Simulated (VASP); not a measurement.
# TePb (Fm-3m) in VASP: notebook

Runs on TePb. Level: LDA. Tasks: single point, relaxation of cell and atoms.

Program: VASP 6.6.1. These are calculated values, not measurements. Logs are shortened: lines on timing, memory, paths and dates and some standing lists are left out, and cuts for length are marked.

**Measured values to compare with.**

From a printed reference work, monograph, for a bulk crystal of TePb at 4.2 K: band gap 0.19 eV (direct).

The results are compared with them further down.

## Step 1: The crystal as given

Symmetry: Fm-3m, No. 225, cubic system. The conventional cell has a = 6.381 Å, b = 6.381 Å, c = 6.381 Å, α = 90.00°, β = 90.00°, γ = 90.00°. Te (site symmetry m-3m) has 6 Pb at 3.19 Å as nearest neighbours. Pb (site symmetry m-3m) has 6 Te at 3.19 Å as nearest neighbours.

## Step 2: Single point, LDA

File INCAR:

```
SYSTEM = TePb
PREC     = Accurate       ! precision mode
ENCUT    = 520            ! plane-wave cutoff, eV
EDIFF    = 1E-6           ! SCF threshold, eV
ISMEAR   = 0              ! smearing method
SIGMA    = 0.02           ! smearing width, eV
LREAL    = .False.        ! projectors in reciprocal space
LASPH    = .True.         ! aspherical terms in the spheres
NELM     = 60             ! most SCF steps
ALGO     = Normal         ! electronic algorithm
ISIF     = 2              ! what is computed and relaxed
LWAVE    = .False.        ! write WAVECAR
LCHARG   = .True.         ! write CHGCAR
GGA      = CA             ! functional
LELF     = .True.         ! ELF
LVHAR    = .True.       
NBANDS   = 17             ! bands
```

File KPOINTS:

```
Automatic mesh
0
Gamma
  6 6 6
  0 0 0
```

File POSCAR:

```
TePb
1.0
   -3.1905554532      0.0000000000      3.1905554532
    0.0000000000      3.1905554532      3.1905554532
   -3.1905554532      3.1905554532      0.0000000000
Te Pb
1 1
Direct
    0.5000000000      0.5000000000      0.5000000000
    0.0000000000      0.0000000000      0.0000000000
```

Potentials or basis: VASP PAW LDA potentials, release 64 (Te, Pb_d).

Command:

```bash
cat potpaw_LDA.64/Te/POTCAR potpaw_LDA.64/Pb_d/POTCAR > POTCAR
mpirun -np 1 vasp_std > vasp.out
```

OUTCAR:

```text
SYSTEM = TePb
   PREC = Accurate
   ENCUT = 520
   EDIFF = 1E-6
   ISMEAR = 0
   LREAL = .False.
   LASPH = .True.
   NELM = 60
   ISIF = 2
   GGA = CA

 ion  position               nearest neighbor table
   1  0.500  0.500  0.500-   2 3.19   2 3.19   2 3.19   2 3.19   2 3.19   2 3.19
   2  0.000  0.000  0.000-   1 3.19   1 3.19   1 3.19   1 3.19   1 3.19   1 3.19

  LATTYP: Found a face centered cubic cell.
 ALAT       =     6.3811109064

  Lattice vectors:

 A1 = (  -3.1905554532,   0.0000000000,   3.1905554532)
 A2 = (   0.0000000000,   3.1905554532,   3.1905554532)
 A3 = (  -3.1905554532,   3.1905554532,   0.0000000000)

Analysis of symmetry for initial positions (statically):
=====================================================================
 Subroutine PRICEL returns:
 Original cell was already a primitive cell.

 Routine SETGRP: Setting up the symmetry group for a
 face centered cubic supercell.

 Subroutine GETGRP returns: Found 48 space group operations
 (whereof 48 operations were pure point group operations)
 out of a pool of 48 trial point group operations.

The static configuration has the point symmetry O_h .

Analysis of symmetry for dynamics (positions and initial velocities):
=====================================================================
 Subroutine PRICEL returns:
 Original cell was already a primitive cell.

 Routine SETGRP: Setting up the symmetry group for a
 face centered cubic supercell.

 Subroutine GETGRP returns: Found 48 space group operations
 (whereof 48 operations were pure point group operations)
 out of a pool of 48 trial point group operations.

The dynamic configuration has the point symmetry O_h .

 Subroutine INISYM returns: Found 48 space group operations
 (whereof 48 operations are pure point group operations),
 and found     1 'primitive' translations

----------------------------------------------------------------------------------------

                                     Primitive cell

  volume of cell :      64.9574

  direct lattice vectors                    reciprocal lattice vectors
    -3.190555453  0.000000000  3.190555453    -0.156712525 -0.156712525  0.156712525
     0.000000000  3.190555453  3.190555453     0.156712525  0.156712525  0.156712525
    -3.190555453  3.190555453  0.000000000    -0.156712525  0.156712525 -0.156712525

  length of vectors
     4.512126793  4.512126793  4.512126793     0.271434055  0.271434055  0.271434055

  position of ions in fractional coordinates (direct lattice)
     0.500000000  0.500000000  0.500000000
[... 70 lines left out ...]
   LREAL  =      F    real-space projection
   EDIFFG = 0.1E-04   stopping-criterion for IOM
   NSW    =      0    number of steps for IOM
   IBRION =     -1    ionic relax: 0-MD 1-quasi-New 2-CG
   NFREE  =      0    steps in history (QN), initial steepest desc. (CG)
   ISIF   =      2    stress and relaxation
   ISYM   =      2    0-nonsym 1-usesym 2-fastsym
   POTIM  = 0.5000    time-step for ionic-motion
   TEBEG  =    0.0;   TEEND  =   0.0 temperature during run
   PSTRESS=    0.0 pullay stress
   NELECT =      20.0000    total number of electrons
   NUPDOWN=      -1.0000    fix difference up-down
   EMIN   =  10.00;   EMAX   =-10.00  energy-range for DOS
   EFERMI =   0.00;   METHOD = LEGACY
   ISMEAR =     0;   SIGMA  =   0.02  broadening in eV -4-tet -1-fermi 0-gaus
   EFERMI_NEDOS =   21; number of points for ismear=-14 and -15
   IALGO  =     38    algorithm
   IMIX   =      4    mixing-type and parameters
     AMIX     =   0.40;   BMIX     =  1.00
     AMIX_MAG =   1.60;   BMIX_MAG =  1.00
  volume/ion in A,a.u.               =      32.48       219.18
  Fermi-wavevector in a.u.,A,eV,Ry     =   1.105457  2.089011 16.626799  1.222035
  Thomas-Fermi vector in A             =   2.241944
   LORBIT       =      0    0 simple, 1 ext, 2 COOP (PROOUT), +10 PAW based schemes
   GGA     = CA    functional components
   LHFCALC =     F    Hartree Fock is set to
   AEXX    =    0.0000 exact exchange contribution
   IVDW    =     0    specifies the selected vdW correction
   LEPSILON=     F    determine dielectric tensor
   LRPA    =     F    only Hartree local field effects (RPA)
 non-spin polarized calculation
 Gauss-broadening in eV      SIGMA  =   0.02
  energy-cutoff  :      520.00
  volume of cell :       64.96
 maximum number of plane-waves:      1807
 NGX is ok and might be reduce to    36
   NGX = 17   NGY = 17   NGZ = 17

 number of electron      19.9999999 magnetization

 Free energy of the ion-electron system (eV)
  ---------------------------------------------------
  ext. energy  EPLUGINS =         0.00000000
  ---------------------------------------------------
  free energy    TOTEN  =        -8.77565409 eV

  energy without entropy =       -8.77565409  energy(sigma->0) =       -8.77565409

 E-fermi :   6.0129     XC(G=0):  -9.7413

 val. band max:        5.9250660365   @ k =   0.5000   0.0000   0.0000
 cond. band min:       6.4795773504   @ k =   0.5000   0.0000   0.0000
 fundamental gap:      0.5545113139
 Fermi energy:         6.0128810327

 k-point     1 :       0.0000    0.0000    0.0000
  band No.  band energies     occupation
      1     -10.8242      2.00000
      2     -10.8242      2.00000
      3     -10.8072      2.00000
      4     -10.8072      2.00000
      5     -10.8072      2.00000
      6      -6.4591      2.00000
[... 297 lines left out ...]
      4     -10.7875      2.00000
      5     -10.7761      2.00000
      6      -4.5098      2.00000
[... 9 lines left out ...]
     16      16.7468      0.00000
     17      17.4669      0.00000

------------------------ aborting loop because EDIFF is reached ----------------------------------------

  FORCE on cell =-STRESS in cart. coord.  units (eV):
  Direction    XX          YY          ZZ          XY          YZ          ZX
  --------------------------------------------------------------------------------------
  -------------------------------------------------------------------------------------
  Total        0.0314747      0.0314747      0.0314747     -0.0000000      0.0000000      0.0000000
  in kB        0.7763237      0.7763237      0.7763237     -0.0000000      0.0000000      0.0000000
  external PRESSURE =       0.7763237 kB  Pullay stress =       0.0000000 kB

 VOLUME and BASIS-vectors are now :
 -----------------------------------------------------------------------------
  energy-cutoff  :      520.00
  volume of cell :       64.96
      direct lattice vectors                 reciprocal lattice vectors
    -3.190555453  0.000000000  3.190555453    -0.156712525 -0.156712525  0.156712525
     0.000000000  3.190555453  3.190555453     0.156712525  0.156712525  0.156712525
    -3.190555453  3.190555453  0.000000000    -0.156712525  0.156712525 -0.156712525

 POSITION                                       TOTAL-FORCE (eV/Angst)
 -----------------------------------------------------------------------------------
     -3.19056      3.19056      3.19056         0.000000      0.000000      0.000000
      0.00000      0.00000      0.00000         0.000000      0.000000     -0.000000
 -----------------------------------------------------------------------------------
    total drift:                               -0.000000     -0.000000      0.000000

  FREE ENERGIE OF THE ION-ELECTRON SYSTEM (eV)
  ---------------------------------------------------
  free  energy   TOTEN  =        -8.7756540869 eV

  energy  without entropy=       -8.7756540869  energy(sigma->0) =       -8.77565409
```

Wall time 22 s (1 thread of Intel Xeon Platinum 8375C at 2.90GHz (Ice Lake), shared host); peak memory 0.17 GiB.

What came out:

```yaml
Free_energy: -8.7757 eV
Pressure: 0.1 GPa
Band_gap_on_the_k_mesh: 0.55 eV, direct
```

Caveat: spin-orbit coupling is left out, which as a rule narrows the gap of such compounds by several tenths of an eV.

(Part 1 of 2 ends here.)
